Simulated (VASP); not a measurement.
# InP (F-43m) in VASP: a series of runs, part 5 of 8

VASP 6.6.1. Earlier steps stand in the parts before.

## 50. Equation of state, PBE, 24.41 Å³/atom

The input, INCAR:

```
ADDGRID = F
ALGO = Normal
EDIFF = 1E-7
ENCUT = 800
GGA = PE
ISIF = 2
ISMEAR = 0
LASPH = T
LCHARG = F
LREAL = F
LWAVE = F
NELM = 100
PREC = Accurate
SIGMA = 0.05
```

The input, KPOINTS:

```
k-points
0
Gamma
  6 6 6
```

The input, POSCAR:

```
InP
1.0
    0.0000000000      2.9008969659      2.9008969659
    2.9008969659      0.0000000000      2.9008969659
    2.9008969659      2.9008969659      0.0000000000
In P
1 1
Direct
    0.0000000000      0.0000000000      0.0000000000
    0.7500000000      0.7500000000      0.7500000000
```

On the command line:

```console
$ cat potpaw_PBE.64/In_d/POTCAR potpaw_PBE.64/P_h/POTCAR > POTCAR
$ mpirun -np 1 vasp_std > vasp.out
```

Run time: 16 s. Hardware: 1 thread of Intel Xeon Platinum 8488C (Sapphire Rapids), shared host; peak memory 0.24 GiB.

The run converged, but some of its settings lie outside the range that counts as converged, so its numbers aren't taken as properties of the crystal.

Results:

| Item | Value |
| --- | --- |
| Free energy | -8.3292 eV |
| Pressure | 5.8 GPa |
| Band gap on the k mesh | 0.88 eV, direct |

Caveat: spin-orbit coupling is left out, which moves the levels of the heavy elements.

## 51. Equation of state, PBE, 25.92 Å³/atom

INCAR is that of step 50.

KPOINTS is that of step 50.

The input, POSCAR:

```
InP
1.0
    0.0000000000      2.9595167386      2.9595167386
    2.9595167386      0.0000000000      2.9595167386
    2.9595167386      2.9595167386      0.0000000000
In P
1 1
Direct
    0.0000000000      0.0000000000      0.0000000000
    0.7500000000      0.7500000000      0.7500000000
```

Potentials or basis: VASP PAW PBE potentials, release 64 (In_d, P_h).

On the command line:

```console
$ cat potpaw_PBE.64/In_d/POTCAR potpaw_PBE.64/P_h/POTCAR > POTCAR
$ mpirun -np 1 vasp_std > vasp.out
```

Wall time 15 s (1 thread of Intel Xeon Platinum 8488C (Sapphire Rapids), shared host); peak memory 0.24 GiB.

The run converged, but some of its settings lie outside the range that counts as converged, so its numbers aren't taken as properties of the crystal.

Results:

| Property | Result |
| --- | --- |
| Free energy | -8.3931 eV |
| Pressure | 1.2 GPa |
| Band gap on the k mesh | 0.55 eV, direct |

Caveat: spin-orbit coupling is left out, which moves the levels of the heavy elements.

## 52. Equation of state, PBE, 24.41 Å³/atom

INCAR, as its differences from that of step 51:

```diff
@@ -13,2 +13,2 @@
 PREC = Accurate
-SIGMA = 0.05
+SIGMA = 0.5
```

KPOINTS is that of step 51.

The input, POSCAR:

```
InP
1.0
    0.0000000000      2.9008969659      2.9008969659
    2.9008969659      0.0000000000      2.9008969659
    2.9008969659      2.9008969659      0.0000000000
In P
1 1
Direct
    0.0000000000      0.0000000000      0.0000000000
    0.7500000000      0.7500000000      0.7500000000
```

On the command line:

```console
$ cat potpaw_PBE.64/In_d/POTCAR potpaw_PBE.64/P_h/POTCAR > POTCAR
$ mpirun -np 1 vasp_std > vasp.out
```

Wall time 15 s (1 thread of Intel Xeon Platinum 8488C (Sapphire Rapids), shared host); peak memory 0.23 GiB.

These settings aren't checked as converged: the numbers below hold their error.

What came out:

| Property | Result |
| --- | --- |
| Free energy | -8.3299 eV |
| Pressure | 5.8 GPa |
| Band gap on the k mesh | 0.88 eV, direct |

Caveat: spin-orbit coupling is left out, which moves the levels of the heavy elements.

## 53. Equation of state, PBE, 25.92 Å³/atom

INCAR is that of step 52.

KPOINTS is that of step 52.

The input, POSCAR:

```
InP
1.0
    0.0000000000      2.9595167386      2.9595167386
    2.9595167386      0.0000000000      2.9595167386
    2.9595167386      2.9595167386      0.0000000000
In P
1 1
Direct
    0.0000000000      0.0000000000      0.0000000000
    0.7500000000      0.7500000000      0.7500000000
```

On the command line:

```console
$ cat potpaw_PBE.64/In_d/POTCAR potpaw_PBE.64/P_h/POTCAR > POTCAR
$ mpirun -np 1 vasp_std > vasp.out
```

It took 14 s on 1 thread of Intel Xeon Platinum 8488C (Sapphire Rapids), shared host; peak memory 0.23 GiB.

The run converged, but some of its settings lie outside the range that counts as converged, so its numbers aren't taken as properties of the crystal.

Results:

| Property | Result |
| --- | --- |
| Free energy | -8.3949 eV |
| Pressure | 1.3 GPa |
| Band gap on the k mesh | 0.55 eV, direct |

Caveat: spin-orbit coupling is left out, which moves the levels of the heavy elements.

## 54. Equation of state, PBE, 24.41 Å³/atom

INCAR, as its differences from that of step 53:

```diff
@@ -13,2 +13,2 @@
 PREC = Accurate
-SIGMA = 0.5
+SIGMA = 0.2
```

KPOINTS is that of step 53.

The input, POSCAR:

```
InP
1.0
    0.0000000000      2.9008969659      2.9008969659
    2.9008969659      0.0000000000      2.9008969659
    2.9008969659      2.9008969659      0.0000000000
In P
1 1
Direct
    0.0000000000      0.0000000000      0.0000000000
    0.7500000000      0.7500000000      0.7500000000
```

Potentials or basis: VASP PAW PBE potentials, release 64 (In_d, P_h).

On the command line:

```console
$ cat potpaw_PBE.64/In_d/POTCAR potpaw_PBE.64/P_h/POTCAR > POTCAR
$ mpirun -np 1 vasp_std > vasp.out
```

Wall time 15 s (1 thread of Intel Xeon Platinum 8488C (Sapphire Rapids), shared host); peak memory 0.23 GiB.

These settings aren't checked as converged: the numbers below hold their error.

Results:

```
Free energy            : -8.3292 eV
Pressure               : 5.8 GPa
Band gap on the k mesh : 0.88 eV, direct
```

Caveat: spin-orbit coupling is left out, which moves the levels of the heavy elements.

## 55. Equation of state, PBE, 25.92 Å³/atom

INCAR is that of step 54.

KPOINTS is that of step 54.

The input, POSCAR:

```
InP
1.0
    0.0000000000      2.9595167386      2.9595167386
    2.9595167386      0.0000000000      2.9595167386
    2.9595167386      2.9595167386      0.0000000000
In P
1 1
Direct
    0.0000000000      0.0000000000      0.0000000000
    0.7500000000      0.7500000000      0.7500000000
```

On the command line:

```console
$ cat potpaw_PBE.64/In_d/POTCAR potpaw_PBE.64/P_h/POTCAR > POTCAR
$ mpirun -np 1 vasp_std > vasp.out
```

It took 16 s on 1 thread of Intel Xeon Platinum 8488C (Sapphire Rapids), shared host; peak memory 0.23 GiB.

These settings aren't checked as converged: the numbers below hold their error.

Results:

* Free energy: -8.3932 eV
* Pressure: 1.3 GPa
* Band gap on the k mesh: 0.55 eV, direct

Caveat: spin-orbit coupling is left out, which moves the levels of the heavy elements.

## 56. Equation of state, PBE, 24.41 Å³/atom

INCAR, as its differences from that of step 55:

```diff
@@ -13,2 +13,2 @@
 PREC = Accurate
-SIGMA = 0.2
+SIGMA = 0.1
```

KPOINTS is that of step 55.

The input, POSCAR:

```
InP
1.0
    0.0000000000      2.9008969659      2.9008969659
    2.9008969659      0.0000000000      2.9008969659
    2.9008969659      2.9008969659      0.0000000000
In P
1 1
Direct
    0.0000000000      0.0000000000      0.0000000000
    0.7500000000      0.7500000000      0.7500000000
```

On the command line:

```console
$ cat potpaw_PBE.64/In_d/POTCAR potpaw_PBE.64/P_h/POTCAR > POTCAR
$ mpirun -np 1 vasp_std > vasp.out
```

Run time: 16 s. Hardware: 1 thread of Intel Xeon Platinum 8488C (Sapphire Rapids), shared host; peak memory 0.23 GiB.

The run converged, but some of its settings lie outside the range that counts as converged, so its numbers aren't taken as properties of the crystal.

What came out:

```yaml
Free_energy: -8.3292 eV
Pressure: 5.8 GPa
Band_gap_on_the_k_mesh: 0.88 eV, direct
```

Caveat: spin-orbit coupling is left out, which moves the levels of the heavy elements.

## 57. Equation of state, PBE, 25.92 Å³/atom

INCAR is that of step 56.

KPOINTS is that of step 56.

The input, POSCAR:

```
InP
1.0
    0.0000000000      2.9595167386      2.9595167386
    2.9595167386      0.0000000000      2.9595167386
    2.9595167386      2.9595167386      0.0000000000
In P
1 1
Direct
    0.0000000000      0.0000000000      0.0000000000
    0.7500000000      0.7500000000      0.7500000000
```

Potentials or basis: VASP PAW PBE potentials, release 64 (In_d, P_h).

On the command line:

```console
$ cat potpaw_PBE.64/In_d/POTCAR potpaw_PBE.64/P_h/POTCAR > POTCAR
$ mpirun -np 1 vasp_std > vasp.out
```

It took 15 s on 1 thread of Intel Xeon Platinum 8488C (Sapphire Rapids), shared host; peak memory 0.23 GiB.

The run converged, but some of its settings lie outside the range that counts as converged, so its numbers aren't taken as properties of the crystal.

What came out:

```
Free energy            : -8.3931 eV
Pressure               : 1.2 GPa
Band gap on the k mesh : 0.55 eV, direct
```

Caveat: spin-orbit coupling is left out, which moves the levels of the heavy elements.

## 58. Equation of state, PBE, 24.41 Å³/atom

INCAR, as its differences from that of step 57:

```diff
@@ -13,2 +13,2 @@
 PREC = Accurate
-SIGMA = 0.1
+SIGMA = 0.01
```

KPOINTS is that of step 57.

The input, POSCAR:

```
InP
1.0
    0.0000000000      2.9008969659      2.9008969659
    2.9008969659      0.0000000000      2.9008969659
    2.9008969659      2.9008969659      0.0000000000
In P
1 1
Direct
    0.0000000000      0.0000000000      0.0000000000
    0.7500000000      0.7500000000      0.7500000000
```

On the command line:

```console
$ cat potpaw_PBE.64/In_d/POTCAR potpaw_PBE.64/P_h/POTCAR > POTCAR
$ mpirun -np 1 vasp_std > vasp.out
```

Wall time 15 s (1 thread of Intel Xeon Platinum 8488C (Sapphire Rapids), shared host); peak memory 0.24 GiB.

The run converged, but some of its settings lie outside the range that counts as converged, so its numbers aren't taken as properties of the crystal.

Results:

```
Free energy            : -8.3292 eV
Pressure               : 5.8 GPa
Band gap on the k mesh : 0.88 eV, direct
```

Caveat: spin-orbit coupling is left out, which moves the levels of the heavy elements.

## 59. Equation of state, PBE, 25.92 Å³/atom

INCAR is that of step 58.

KPOINTS is that of step 58.

The input, POSCAR:

```
InP
1.0
    0.0000000000      2.9595167386      2.9595167386
    2.9595167386      0.0000000000      2.9595167386
    2.9595167386      2.9595167386      0.0000000000
In P
1 1
Direct
    0.0000000000      0.0000000000      0.0000000000
    0.7500000000      0.7500000000      0.7500000000
```

On the command line:

```console
$ cat potpaw_PBE.64/In_d/POTCAR potpaw_PBE.64/P_h/POTCAR > POTCAR
$ mpirun -np 1 vasp_std > vasp.out
```

It took 16 s on 1 thread of Intel Xeon Platinum 8488C (Sapphire Rapids), shared host; peak memory 0.23 GiB.

The run converged, but some of its settings lie outside the range that counts as converged, so its numbers aren't taken as properties of the crystal.

Results:

```yaml
Free_energy: -8.3931 eV
Pressure: 1.2 GPa
Band_gap_on_the_k_mesh: 0.55 eV, direct
```

Caveat: spin-orbit coupling is left out, which moves the levels of the heavy elements.

## 60. Equation of state, PBE, 24.41 Å³/atom

INCAR, as its differences from that of step 59:

```diff
@@ -12,3 +12,3 @@
 NELM = 100
-PREC = Accurate
-SIGMA = 0.01
+PREC = Low
+SIGMA = 0.05
```

KPOINTS is that of step 59.

The input, POSCAR:

```
InP
1.0
    0.0000000000      2.9008969659      2.9008969659
    2.9008969659      0.0000000000      2.9008969659
    2.9008969659      2.9008969659      0.0000000000
In P
1 1
Direct
    0.0000000000      0.0000000000      0.0000000000
    0.7500000000      0.7500000000      0.7500000000
```

Potentials or basis: VASP PAW PBE potentials, release 64 (In_d, P_h).

On the command line:

```console
$ cat potpaw_PBE.64/In_d/POTCAR potpaw_PBE.64/P_h/POTCAR > POTCAR
$ mpirun -np 1 vasp_std > vasp.out
```

Run time: 6.7 s. Hardware: 1 thread of Intel Xeon Platinum 8488C (Sapphire Rapids), shared host; peak memory 0.13 GiB.

The run converged, but some of its settings lie outside the range that counts as converged, so its numbers aren't taken as properties of the crystal.

Results:

```
Free energy            : -8.3295 eV
Pressure               : 5.7 GPa
Band gap on the k mesh : 0.88 eV, direct
```

Caveat: spin-orbit coupling is left out, which moves the levels of the heavy elements.

## 61. Equation of state, PBE, 25.92 Å³/atom

INCAR is that of step 60.

KPOINTS is that of step 60.

The input, POSCAR:

```
InP
1.0
    0.0000000000      2.9595167386      2.9595167386
    2.9595167386      0.0000000000      2.9595167386
    2.9595167386      2.9595167386      0.0000000000
In P
1 1
Direct
    0.0000000000      0.0000000000      0.0000000000
    0.7500000000      0.7500000000      0.7500000000
```

On the command line:

```console
$ cat potpaw_PBE.64/In_d/POTCAR potpaw_PBE.64/P_h/POTCAR > POTCAR
$ mpirun -np 1 vasp_std > vasp.out
```

Wall time 8.2 s (1 thread of Intel Xeon Platinum 8488C (Sapphire Rapids), shared host); peak memory 0.13 GiB.

These settings aren't checked as converged: the numbers below hold their error.

What came out:

```
Free energy            : -8.3936 eV
Pressure               : 1.3 GPa
Band gap on the k mesh : 0.55 eV, direct
```

Caveat: spin-orbit coupling is left out, which moves the levels of the heavy elements.

## 62. Equation of state, PBE, 24.41 Å³/atom

INCAR, as its differences from that of step 61:

```diff
@@ -12,3 +12,3 @@
 NELM = 100
-PREC = Low
+PREC = Normal
 SIGMA = 0.05
```

KPOINTS is that of step 61.

The input, POSCAR:

```
InP
1.0
    0.0000000000      2.9008969659      2.9008969659
    2.9008969659      0.0000000000      2.9008969659
    2.9008969659      2.9008969659      0.0000000000
In P
1 1
Direct
    0.0000000000      0.0000000000      0.0000000000
    0.7500000000      0.7500000000      0.7500000000
```

On the command line:

```console
$ cat potpaw_PBE.64/In_d/POTCAR potpaw_PBE.64/P_h/POTCAR > POTCAR
$ mpirun -np 1 vasp_std > vasp.out
```

Run time: 7.6 s. Hardware: 1 thread of Intel Xeon Platinum 8488C (Sapphire Rapids), shared host; peak memory 0.16 GiB.

These settings aren't checked as converged: the numbers below hold their error.

Results:

* Free energy: -8.3292 eV
* Pressure: 5.7 GPa
* Band gap on the k mesh: 0.88 eV, direct

Caveat: spin-orbit coupling is left out, which moves the levels of the heavy elements.

## 63. Equation of state, PBE, 25.92 Å³/atom

INCAR is that of step 62.

KPOINTS is that of step 62.

The input, POSCAR:

```
InP
1.0
    0.0000000000      2.9595167386      2.9595167386
    2.9595167386      0.0000000000      2.9595167386
    2.9595167386      2.9595167386      0.0000000000
In P
1 1
Direct
    0.0000000000      0.0000000000      0.0000000000
    0.7500000000      0.7500000000      0.7500000000
```

Potentials or basis: VASP PAW PBE potentials, release 64 (In_d, P_h).

On the command line:

```console
$ cat potpaw_PBE.64/In_d/POTCAR potpaw_PBE.64/P_h/POTCAR > POTCAR
$ mpirun -np 1 vasp_std > vasp.out
```

It took 9.2 s on 1 thread of Intel Xeon Platinum 8488C (Sapphire Rapids), shared host; peak memory 0.17 GiB.

These settings aren't checked as converged: the numbers below hold their error.

Results:

```
Free energy            : -8.3931 eV
Pressure               : 1.2 GPa
Band gap on the k mesh : 0.55 eV, direct
```

Caveat: spin-orbit coupling is left out, which moves the levels of the heavy elements.

## 64. Equation of state, PBE, 24.41 Å³/atom

INCAR, as its differences from that of step 63:

```diff
@@ -9,6 +9,6 @@
 LCHARG = F
-LREAL = F
+LREAL = Auto
 LWAVE = F
 NELM = 100
-PREC = Normal
+PREC = Accurate
 SIGMA = 0.05
```

KPOINTS is that of step 63.

The input, POSCAR:

```
InP
1.0
    0.0000000000      2.9008969659      2.9008969659
    2.9008969659      0.0000000000      2.9008969659
    2.9008969659      2.9008969659      0.0000000000
In P
1 1
Direct
    0.0000000000      0.0000000000      0.0000000000
    0.7500000000      0.7500000000      0.7500000000
```

On the command line:

```console
$ cat potpaw_PBE.64/In_d/POTCAR potpaw_PBE.64/P_h/POTCAR > POTCAR
$ mpirun -np 1 vasp_std > vasp.out
```

Wall time 22 s (1 thread of Intel Xeon Platinum 8488C (Sapphire Rapids), shared host); peak memory 0.23 GiB.

These settings aren't checked as converged: the numbers below hold their error.

What came out:

- Free energy: -8.3310 eV
- Pressure: 5.7 GPa
- Band gap on the k mesh: 0.88 eV, direct

Caveat: spin-orbit coupling is left out, which moves the levels of the heavy elements.

## 65. Equation of state, PBE, 25.92 Å³/atom

INCAR is that of step 64.

KPOINTS is that of step 64.

The input, POSCAR:

```
InP
1.0
    0.0000000000      2.9595167386      2.9595167386
    2.9595167386      0.0000000000      2.9595167386
    2.9595167386      2.9595167386      0.0000000000
In P
1 1
Direct
    0.0000000000      0.0000000000      0.0000000000
    0.7500000000      0.7500000000      0.7500000000
```

On the command line:

```console
$ cat potpaw_PBE.64/In_d/POTCAR potpaw_PBE.64/P_h/POTCAR > POTCAR
$ mpirun -np 1 vasp_std > vasp.out
```

Run time: 22 s. Hardware: 1 thread of Intel Xeon Platinum 8488C (Sapphire Rapids), shared host; peak memory 0.23 GiB.

The run converged, but some of its settings lie outside the range that counts as converged, so its numbers aren't taken as properties of the crystal.

What came out:

* Free energy: -8.3954 eV
* Pressure: 1.3 GPa
* Band gap on the k mesh: 0.55 eV, direct

Caveat: spin-orbit coupling is left out, which moves the levels of the heavy elements.

## 66. Equation of state, PBE, 24.41 Å³/atom

The input, INCAR:

```
ADDGRID = F
ALGO = Normal
EDIFF = 0.01
ENCUT = 800
GGA = PE
ISIF = 2
ISMEAR = 0
LASPH = T
LCHARG = F
LREAL = F
LWAVE = F
NELM = 100
PREC = Accurate
SIGMA = 0.05
```

KPOINTS is that of step 65.

The input, POSCAR:

```
InP
1.0
    0.0000000000      2.9008969659      2.9008969659
    2.9008969659      0.0000000000      2.9008969659
    2.9008969659      2.9008969659      0.0000000000
In P
1 1
Direct
    0.0000000000      0.0000000000      0.0000000000
    0.7500000000      0.7500000000      0.7500000000
```

Potentials or basis: VASP PAW PBE potentials, release 64 (In_d, P_h).

On the command line:

```console
$ cat potpaw_PBE.64/In_d/POTCAR potpaw_PBE.64/P_h/POTCAR > POTCAR
$ mpirun -np 1 vasp_std > vasp.out
```

Run time: 8 s. Hardware: 1 thread of Intel Xeon Platinum 8488C (Sapphire Rapids), shared host; peak memory 0.24 GiB.

These settings aren't checked as converged: the numbers below hold their error.

Results:

| Item | Value |
| --- | --- |
| Free energy | -8.3284 eV |
| Pressure | 5.4 GPa |
| Band gap on the k mesh | 0.87 eV, direct |

Caveat: spin-orbit coupling is left out, which moves the levels of the heavy elements.

## 67. Equation of state, PBE, 25.92 Å³/atom

INCAR is that of step 66.

KPOINTS is that of step 66.

The input, POSCAR:

```
InP
1.0
    0.0000000000      2.9595167386      2.9595167386
    2.9595167386      0.0000000000      2.9595167386
    2.9595167386      2.9595167386      0.0000000000
In P
1 1
Direct
    0.0000000000      0.0000000000      0.0000000000
    0.7500000000      0.7500000000      0.7500000000
```

On the command line:

```console
$ cat potpaw_PBE.64/In_d/POTCAR potpaw_PBE.64/P_h/POTCAR > POTCAR
$ mpirun -np 1 vasp_std > vasp.out
```

It took 8.5 s on 1 thread of Intel Xeon Platinum 8488C (Sapphire Rapids), shared host; peak memory 0.23 GiB.

The run converged, but some of its settings lie outside the range that counts as converged, so its numbers aren't taken as properties of the crystal.

What came out:

```
Free energy            : -8.3921 eV
Pressure               : 0.8 GPa
Band gap on the k mesh : 0.55 eV, direct
```

Caveat: spin-orbit coupling is left out, which moves the levels of the heavy elements.

## 68. Equation of state, PBE, 24.41 Å³/atom

INCAR, as its differences from that of step 67:

```diff
@@ -2,3 +2,3 @@
 ALGO = Normal
-EDIFF = 0.01
+EDIFF = 0.001
 ENCUT = 800
```

KPOINTS is that of step 67.

The input, POSCAR:

```
InP
1.0
    0.0000000000      2.9008969659      2.9008969659
    2.9008969659      0.0000000000      2.9008969659
    2.9008969659      2.9008969659      0.0000000000
In P
1 1
Direct
    0.0000000000      0.0000000000      0.0000000000
    0.7500000000      0.7500000000      0.7500000000
```

On the command line:

```console
$ cat potpaw_PBE.64/In_d/POTCAR potpaw_PBE.64/P_h/POTCAR > POTCAR
$ mpirun -np 1 vasp_std > vasp.out
```

It took 9.5 s on 1 thread of Intel Xeon Platinum 8488C (Sapphire Rapids), shared host; peak memory 0.24 GiB.

These settings aren't checked as converged: the numbers below hold their error.

Results:

* Free energy: -8.3290 eV
* Pressure: 6.4 GPa
* Band gap on the k mesh: 0.86 eV, direct

Caveat: spin-orbit coupling is left out, which moves the levels of the heavy elements.

## 69. Equation of state, PBE, 25.92 Å³/atom

INCAR is that of step 68.

KPOINTS is that of step 68.

The input, POSCAR:

```
InP
1.0
    0.0000000000      2.9595167386      2.9595167386
    2.9595167386      0.0000000000      2.9595167386
    2.9595167386      2.9595167386      0.0000000000
In P
1 1
Direct
    0.0000000000      0.0000000000      0.0000000000
    0.7500000000      0.7500000000      0.7500000000
```

Potentials or basis: VASP PAW PBE potentials, release 64 (In_d, P_h).

On the command line:

```console
$ cat potpaw_PBE.64/In_d/POTCAR potpaw_PBE.64/P_h/POTCAR > POTCAR
$ mpirun -np 1 vasp_std > vasp.out
```

Run time: 9.9 s. Hardware: 1 thread of Intel Xeon Platinum 8488C (Sapphire Rapids), shared host; peak memory 0.24 GiB.

These settings aren't checked as converged: the numbers below hold their error.

Results:

```
Free energy            : -8.3929 eV
Pressure               : 1.7 GPa
Band gap on the k mesh : 0.54 eV, direct
```

Caveat: spin-orbit coupling is left out, which moves the levels of the heavy elements.

[end of part 5 of 8]
